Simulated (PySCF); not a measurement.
# TeH2: a look at the electrons

Aim: take TeH2 and analyse its density (charges, bond critical points, surface potential), see where an electron leaves and enters and measure its response to a uniform field.

Method: levels as typed in each script, gas phase, geometry from GFN2-xTB; program: PySCF 2.14.0.

**Experimental background.**

Hydrogen telluride, H₂Te: measured properties of the free molecule

Q: How long is the Te–H bond?
A: Reference works give 1.653 Å for the gas, an r₀ value for the ground state from infrared spectroscopy [1], and 1.658 Å [5]. A third compiled figure, 169 pm [6], is old and too long; the usual length is about 1.66 Å. The two shorter values suit a general check of a computed geometry, but their 0.005 Å difference is not a fine test.

Q: What is the H–Te–H angle?
A: It is close to a right angle. Compiled values for the gas are 90.3° [2] and, for the r₀ structure, 90.2° [4]. An older value of 89.5 ± 1° [3] covers both within its uncertainty.

Q: What are the rotational constants?
A: For the ground vibrational level, a reference work lists A₀ = 6.248, B₀ = 6.097 and C₀ = 3.036 cm⁻¹ [4]. A₀ and B₀ differ by only 0.151 cm⁻¹, so the molecule is close to an oblate symmetric top.

Q: Where does the bending vibration lie?
A: The compiled value for ν₂ in the electronic ground state, X ¹A₁, is 860.79 cm⁻¹, from infrared spectroscopy of the gas [1]. This is an observed, anharmonic frequency; a calculated harmonic one should lie higher, by roughly 2 %.

Q: How much energy removes the first electron?
A: The first ionisation potential is 9.138 eV, a reference-work value taken from the limit of a Rydberg series in the ultraviolet absorption of the gas [1]. The matching calculated quantity is the energy difference between ion and molecule, not an orbital energy.

Sources

[1] a printed reference work, on molecular constants of electronic states of triatomic hydrides
[2] a printed reference work, on bond lengths and angles of gas-phase molecules
[3] a printed reference work, on bond angles and ionic crystal lattice energies
[4] a printed reference work, on rotational constants and geometry of small molecules
[5] a printed reference work, on equilibrium geometries of small hydride molecules
[6] a printed reference work, on bonding and hybridisation in main-group hydrides

This is context; the session makes no direct comparison.

## Step 1: Starting geometry

SMILES `[TeH2]`, 3 atoms, charge 0, spin multiplicity 1.

Bond lengths: Te1–H2 1.641 Å, Te1–H3 1.641 Å. Angles: H2–Te1–H3 87.8°.

As a file:

```xyz
3

Te   -0.0438    0.0000    0.0000
H     1.1395   -1.1372    0.0000
H     1.1371    1.1395    0.0000
```

## Step 2: Density, bond paths and surface potential (B3LYP/def2-svpd)

Contents of input.py:

```python
import numpy as np
from pyscf import gto, scf, dft
from pyscf.scf import atom_ks, atom_hf
from scipy.linalg import block_diag

def solve(mol, dm0=None, hcore=None):
    mf = (dft.UKS if mol.spin else dft.RKS)(mol, xc='b3lyp')
    mf.grids.level = 3
    mf = mf.density_fit(auxbasis='def2-universal-jkfit')
    mf.conv_tol, mf.max_cycle = 1e-8, 80
    if hcore is not None:
        mf.get_hcore = lambda *args: hcore
    mf.kernel(dm0)
    if not mf.converged:
        mf = mf.newton().run(mf.mo_coeff, mf.mo_occ, max_cycle=30)
    assert mf.converged, 'SCF not converged'
    return mf

mol = gto.M(atom='''
Te    -0.04378    -0.00004     0.00000
H      1.13954    -1.13721     0.00000
H      1.13713     1.13954     0.00000
''', basis='def2-svpd', ecp={'Te': 'def2-svpd'}, charge=0, spin=0, verbose=4)
mf = solve(mol)
mf.analyze()
# spherically averaged free atoms, for the promolecule
atom_ks.AtomSphAverageRKS.init_guess_by_vsap = lambda self, mol=None: self.init_guess_by_minao(mol)  # core potentials
atm = atom_ks.get_atm_nrks(mol, xc='b3lyp')
pro = block_diag(*[(atm[a[0]][2] * atm[a[0]][3]) @ atm[a[0]][2].T for a in mol._atom])
np.savez('result.npz', e=mf.e_tot, c=mf.mo_coeff, occ=mf.mo_occ, eps=mf.mo_energy, pro=pro, dip=mf.dip_moment(verbose=0), s2=mf.spin_square()[0])
```

On the command line:

```sh
$ OMP_NUM_THREADS=1 python input.py
```

The log of the run:

```text
[ENV] PYSCF_TMPDIR <dir>
[ENV] PYSCF_MAX_MEMORY 2200
[INPUT] verbose = 4
[INPUT] num. atoms = 3
[INPUT] num. electrons = 26
[INPUT] charge = 0
[INPUT] spin (= nelec alpha-beta = 2S) = 0
[INPUT] symmetry False subgroup None
[INPUT] Mole.unit = angstrom
[INPUT] Symbol           X                Y                Z      unit          X                Y                Z       unit  Magmom
[INPUT]  1 Te    -0.043780000000  -0.000040000000   0.000000000000 AA   -0.082732209733  -0.000075589045   0.000000000000 Bohr   0.0
[INPUT]  2 H      1.139540000000  -1.137210000000   0.000000000000 AA    2.153418507987  -2.149015446117   0.000000000000 Bohr   0.0
[INPUT]  3 H      1.137130000000   1.139540000000   0.000000000000 AA    2.148864268027   2.153418507987   0.000000000000 Bohr   0.0

nuclear repulsion = 15.7099079575855
number of shells = 21
number of NR pGTOs = 90
number of NR cGTOs = 51
basis = def2-svpd
ecp = {'Te': 'def2-svpd'}

******** <class 'pyscf.df.df_jk.DFRKS'> ********
method = DFRKS
initial guess = minao
damping factor = 0
level_shift factor = 0
DIIS = <class 'pyscf.scf.diis.CDIIS'>
diis_start_cycle = 1
diis_space = 8
diis_damp = 0
SCF conv_tol = 1e-08
SCF conv_tol_grad = None
SCF max_cycles = 80
direct_scf = False
XC library pyscf.dft.libxc version 7.0.0
    S. Lehtola, C. Steigemann, M. J.T. Oliveira, and M. A.L. Marques.,  SoftwareX 7, 1–5 (2018)
XC functionals = b3lyp
    P. J. Stephens, F. J. Devlin, C. F. Chabalowski, and M. J. Frisch.,  J. Phys. Chem. 98, 11623 (1994)
radial grids:
    Treutler-Ahlrichs [JCP 102, 346 (1995); DOI:10.1063/1.469408] (M4) radial grids

becke partition: Becke, JCP 88, 2547 (1988); DOI:10.1063/1.454033
pruning grids: <function nwchem_prune at 0x785b7ca63740>
grids dens level: 3
symmetrized grids: False
atomic radii adjust function: <function treutler_atomic_radii_adjust at 0x785b7ca63ce0>
small_rho_cutoff = 0
Set gradient conv threshold to 0.0001
Initial guess from minao.
tot grids = 41576
******** <class 'pyscf.df.df.DF'> ********
auxbasis = def2-universal-jkfit
init E= -241.240522879835
  HOMO = -1.05013219997145  LUMO = -0.659768206366923  gap/eV = 10.62235
cycle= 1 E= -267.85677785778  delta_E= -26.6  |g|= 2.67  |ddm|= 9.22
  HOMO = -0.00765637284397691  LUMO = 0.0254341710120141  gap/eV = 0.90044
cycle= 2 E= -267.786696871127  delta_E= 0.0701  |g|= 2.42  |ddm|= 8.65
  HOMO = -0.298584346464088  LUMO = -0.0953084580974073  gap/eV = 5.53142
cycle= 3 E= -269.256947843637  delta_E= -1.47  |g|= 0.288  |ddm|= 3.38
  HOMO = -0.222430328091497  LUMO = -0.0331489783764169  gap/eV = 5.15061
cycle= 4 E= -269.283386279546  delta_E= -0.0264  |g|= 0.145  |ddm|= 0.692
  HOMO = -0.228405996773995  LUMO = -0.0339797411540808  gap/eV = 5.29061
cycle= 5 E= -269.292840413691  delta_E= -0.00945  |g|= 0.0168  |ddm|= 0.213
  HOMO = -0.232818440898367  LUMO = -0.0367427554642958  gap/eV = 5.33549
cycle= 6 E= -269.292951700537  delta_E= -0.000111  |g|= 0.00139  |ddm|= 0.0326
  HOMO = -0.23269905910421  LUMO = -0.0367630577037863  gap/eV = 5.33169
cycle= 7 E= -269.292952452195  delta_E= -7.52e-07  |g|= 0.000108  |ddm|= 0.00233
  HOMO = -0.232674893240212  LUMO = -0.0367187409422574  gap/eV = 5.33224
cycle= 8 E= -269.292952456943  delta_E= -4.75e-09  |g|= 1.42e-05  |ddm|= 0.000237
  HOMO = -0.232669484135011  LUMO = -0.0367155148272928  gap/eV = 5.33218
Extra cycle  E= -269.292952456968  delta_E= -2.52e-11  |g|= 1.44e-05  |ddm|= 4.73e-05
converged SCF energy = -269.292952456968
**** SCF Summaries ****
Total Energy =                        -269.292952456968351
Nuclear Repulsion Energy =              15.709907957585507
One-electron Energy =                 -499.470577239714089
Two-electron Energy =                  214.467716825160238
Two-electron Coulomb Energy =          236.036489568261459
DFT Exchange-Correlation Energy =      -21.568772743101210
HOMO-LUMO gap [eV] =                     5.332179100983544
**** MO energy ****
MO #1   energy= -6.27366476533116  occ= 2
MO #2   energy= -4.4104622484485   occ= 2
MO #3   energy= -4.40647114877901  occ= 2
MO #4   energy= -4.39540207536229  occ= 2
MO #5   energy= -1.61001911863787  occ= 2
MO #6   energy= -1.60755975768318  occ= 2
MO #7   energy= -1.59777131019009  occ= 2
MO #8   energy= -1.59439142253241  occ= 2
MO #9   energy= -1.5930692366906   occ= 2
MO #10  energy= -0.654610622237886 occ= 2
MO #11  energy= -0.390778024412132 occ= 2
MO #12  energy= -0.343706875959701 occ= 2
MO #13  energy= -0.232669484135011 occ= 2
MO #14  energy= -0.0367155148272928 occ= 0
MO #15  energy= -0.0188908755708637 occ= 0
MO #16  energy= 0.0291100790328642 occ= 0
MO #17  energy= 0.0299843969302995 occ= 0
MO #18  energy= 0.0387623597337505 occ= 0
MO #19  energy= 0.0518236145888231 occ= 0
MO #20  energy= 0.0713836262201317 occ= 0
MO #21  energy= 0.0837881868278702 occ= 0
MO #22  energy= 0.085149532620523  occ= 0
MO #23  energy= 0.166774141310492  occ= 0
MO #24  energy= 0.175162529730832  occ= 0
MO #25  energy= 0.227643101675572  occ= 0
MO #26  energy= 0.24863902472446   occ= 0
MO #27  energy= 0.25276438297361   occ= 0
MO #28  energy= 0.265163949839414  occ= 0
MO #29  energy= 0.277477751125959  occ= 0
MO #30  energy= 0.282729839632851  occ= 0
MO #31  energy= 0.425863716187033  occ= 0
MO #32  energy= 0.439261215964867  occ= 0
MO #33  energy= 0.463648201392959  occ= 0
MO #34  energy= 0.493547596899926  occ= 0
MO #35  energy= 0.497832879377787  occ= 0
MO #36  energy= 0.5129483865436    occ= 0
MO #37  energy= 0.531869390062191  occ= 0
MO #38  energy= 0.686199349460006  occ= 0
MO #39  energy= 0.714769564574746  occ= 0
MO #40  energy= 0.784826912759512  occ= 0
MO #41  energy= 0.885876845068386  occ= 0
MO #42  energy= 1.53916531958393   occ= 0
MO #43  energy= 1.63039940766186   occ= 0
MO #44  energy= 1.66144276690025   occ= 0
MO #45  energy= 1.70227924217082   occ= 0
MO #46  energy= 1.90698797379547   occ= 0
MO #47  energy= 1.92338939885566   occ= 0
MO #48  energy= 18.8110845741366   occ= 0
MO #49  energy= 19.3283133499512   occ= 0
MO #50  energy= 19.3805197663556   occ= 0
MO #51  energy= 52.7169190696603   occ= 0
 ** Mulliken pop on meta-lowdin orthogonal AOs  **
 ** Mulliken pop  **
pop of  0 Te 4s           1.78836
pop of  0 Te 5s           1.87906
pop of  0 Te 6s           0.05833
pop of  0 Te 7s           0.06785
pop of  0 Te 8s           0.10955
pop of  0 Te 4px          0.02514
pop of  0 Te 4py          0.38765
pop of  0 Te 4pz          0.38438
pop of  0 Te 5px          1.82270
pop of  0 Te 5py          1.62569
pop of  0 Te 5pz          1.62559
pop of  0 Te 6px          0.18688
pop of  0 Te 6py          0.40967
pop of  0 Te 6pz          0.25929
pop of  0 Te 7px          1.52176
pop of  0 Te 7py          0.03115
pop of  0 Te 7pz          0.03794
pop of  0 Te 8px          0.07536
pop of  0 Te 8py          0.00178
pop of  0 Te 8pz          0.00051
pop of  0 Te 4dxy         1.76632
pop of  0 Te 4dyz         1.77148
pop of  0 Te 4dz^2        1.76670
pop of  0 Te 4dxz         1.76514
pop of  0 Te 4dx2-y2      1.99947
pop of  0 Te 5dxy         0.08651
pop of  0 Te 5dyz         0.08266
pop of  0 Te 5dz^2        0.08528
pop of  0 Te 5dxz         0.07650
pop of  0 Te 5dx2-y2      0.00479
pop of  0 Te 6dxy         0.14462
pop of  0 Te 6dyz         0.13370
pop of  0 Te 6dz^2        0.14847
pop of  0 Te 6dxz         0.15332
pop of  0 Te 6dx2-y2      0.01089
pop of  1 H 1s            1.52908
pop of  1 H 2s            0.04030
pop of  1 H 2px           0.03829
pop of  1 H 2py           0.03948
pop of  1 H 2pz           0.08580
pop of  1 H 3px           0.01088
pop of  1 H 3py           0.00960
pop of  1 H 3pz           0.09933
pop of  2 H 1s            1.52910
pop of  2 H 2s            0.04030
pop of  2 H 2px           0.03820
pop of  2 H 2py           0.03954
pop of  2 H 2pz           0.08581
pop of  2 H 3px           0.01089
pop of  2 H 3py           0.00959
pop of  2 H 3pz           0.09934
 ** Mulliken atomic charges  **
charge of    0Te =      1.70552
charge of    1H =     -0.85275
charge of    2H =     -0.85277
Dipole moment(X, Y, Z, Debye):  0.12135,  0.00014,  0.00000
Spherically averaged atomic KS for {'Te', 'H'}

******** <class 'pyscf.scf.atom_ks.AtomSphAverageRKS'> ********
method = AtomSphAverageRKS
initial guess = vsap
damping factor = 0
level_shift factor = 0
diis_start_cycle = 1
diis_space = 12
SCF conv_tol = 1e-09
SCF conv_tol_grad = None
SCF max_cycles = 50
direct_scf = True
direct_scf_tol = 1e-13
XC library pyscf.dft.libxc version 7.0.0
    S. Lehtola, C. Steigemann, M. J.T. Oliveira, and M. A.L. Marques.,  SoftwareX 7, 1–5 (2018)
XC functionals = b3lyp
    P. J. Stephens, F. J. Devlin, C. F. Chabalowski, and M. J. Frisch.,  J. Phys. Chem. 98, 11623 (1994)
radial grids:
    Treutler-Ahlrichs [JCP 102, 346 (1995); DOI:10.1063/1.469408] (M4) radial grids

becke partition: Becke, JCP 88, 2547 (1988); DOI:10.1063/1.454033
pruning grids: <function nwchem_prune at 0x785b7ca63740>
grids dens level: 3
symmetrized grids: False
atomic radii adjust function: <function treutler_atomic_radii_adjust at 0x785b7ca63ce0>
User specified grid scheme (100, 434)
small_rho_cutoff = 0
Set gradient conv threshold to 3.16228e-05
tot grids = 22968
init E= -224.591982888431
cycle= 1 E= -251.471646123248  delta_E= -26.9  |g|=    0  |ddm|=  7.7
cycle= 2 E= -251.822506164725  delta_E= -0.351  |g|=    0  |ddm|= 5.99
cycle= 3 E= -252.270279212953  delta_E= -0.448  |g|=    0  |ddm|= 2.45
cycle= 4 E= -252.284061554726  delta_E= -0.0138  |g|=    0  |ddm|= 1.03
cycle= 5 E= -252.295471223439  delta_E= -0.0114  |g|=    0  |ddm|= 0.484
cycle= 6 E= -252.295873204099  delta_E= -0.000402  |g|=    0  |ddm|= 0.167
cycle= 7 E= -252.296187220861  delta_E= -0.000314  |g|=    0  |ddm|= 0.0826
cycle= 8 E= -252.296198163349  delta_E= -1.09e-05  |g|=    0  |ddm|= 0.0273
cycle= 9 E= -252.296206600068  delta_E= -8.44e-06  |g|=    0  |ddm|= 0.0136
cycle= 10 E= -252.296206896694  delta_E= -2.97e-07  |g|=    0  |ddm|= 0.00449
cycle= 11 E= -252.296207124906  delta_E= -2.28e-07  |g|=    0  |ddm|= 0.00224
cycle= 12 E= -252.296207132942  delta_E= -8.04e-09  |g|=    0  |ddm|= 0.000739
cycle= 13 E= -252.296207139122  delta_E= -6.18e-09  |g|=    0  |ddm|= 0.000369
cycle= 14 E= -252.296207139437  delta_E= -3.15e-10  |g|=    0  |ddm|= 3.99e-05
Extra cycle  E= -252.296207139481  delta_E= -4.41e-11  |g|=    0  |ddm|= 5.48e-05
Atomic HF for atom  Te  converged. SCF energy = -252.296207139481

******** <class 'pyscf.scf.atom_ks.AtomSphAverageRKS'> ********
method = AtomSphAverageRKS
initial guess = vsap
damping factor = 0
level_shift factor = 0
diis_start_cycle = 1
diis_space = 12
SCF conv_tol = 1e-09
SCF conv_tol_grad = None
SCF max_cycles = 50
direct_scf = True
direct_scf_tol = 1e-13
XC library pyscf.dft.libxc version 7.0.0
    S. Lehtola, C. Steigemann, M. J.T. Oliveira, and M. A.L. Marques.,  SoftwareX 7, 1–5 (2018)
XC functionals = b3lyp
    P. J. Stephens, F. J. Devlin, C. F. Chabalowski, and M. J. Frisch.,  J. Phys. Chem. 98, 11623 (1994)
radial grids:
    Treutler-Ahlrichs [JCP 102, 346 (1995); DOI:10.1063/1.469408] (M4) radial grids

becke partition: Becke, JCP 88, 2547 (1988); DOI:10.1063/1.454033
pruning grids: <function nwchem_prune at 0x785b7ca63740>
grids dens level: 3
symmetrized grids: False
atomic radii adjust function: <function treutler_atomic_radii_adjust at 0x785b7ca63ce0>
User specified grid scheme (100, 434)
small_rho_cutoff = 0
Set gradient conv threshold to 3.16228e-05
tot grids = 26240
init E= 15.2766399779173
cycle= 1 E= 15.2642550705437  delta_E= -0.0124  |g|=    0  |ddm|= 0.278
cycle= 2 E= 15.2640788548308  delta_E= -0.000176  |g|=    0  |ddm|= 0.0332
cycle= 3 E= 15.2640766689705  delta_E= -2.19e-06  |g|=    0  |ddm|= 0.00369
cycle= 4 E= 15.2640766410693  delta_E= -2.79e-08  |g|=    0  |ddm|= 0.000417
cycle= 5 E= 15.2640766407142  delta_E= -3.55e-10  |g|=    0  |ddm|= 4.71e-05
Extra cycle  E= 15.2640766407097  delta_E= -4.52e-12  |g|=    0  |ddm|= 5.31e-06
Atomic HF for atom  H  converged. SCF energy = 15.2640766407097
```

Run time: 6.3 s. Hardware: 1 thread of AMD EPYC, shared host; peak memory 0.19 GiB.

The free atoms at the end serve only for the promolecule density; their printed energies are not used.

## Step 3: Post-processing

Deformation density: the molecule less spherical free atoms.

Te1–H3 and Te1–H2: +0.16 e/Å³ at the bond critical point (bond length 1.64 Å). In all, 0.6 electrons are displaced relative to the promolecule.

The highest Hirshfeld charge is on Te1 (+0.04 e), the lowest on H2 and H3 (−0.02 e).

```json
{"atom": "Te1", "charge (e)": "+0.04"}
{"atom": "H2", "charge (e)": "−0.02"}
{"atom": "H3", "charge (e)": "−0.02"}
```

Topology of the density (QTAIM).

3 nuclei, 2 bond, 0 ring and 0 cage critical points: 3 − 2 + 0 − 0 = 1, as the Poincaré–Hopf relation requires.

```json
{"bond": "Te1–H3 (×2)", "length (Å)": "1.641", "ρ (a.u.)": "0.134", "∇²ρ (a.u.)": "+0.05", "ε": "0.11", "H (a.u.)": "−0.075"}
```

Polar or intermediate (positive Laplacian, negative energy density H): ρ = 0.134, ∇²ρ = +0.05, H = −0.075 a.u.

On the 0.001 a.u. surface of the density.

The lowest local ionisation energy is 6.7 eV, 2.6 Å from Te1, and at symmetry-equivalent points. For comparison, the highest occupied orbital lies at −6.3 eV.

About 69 Å³; the dipole moment is 0.1 D.

[end of part 1 of 3]
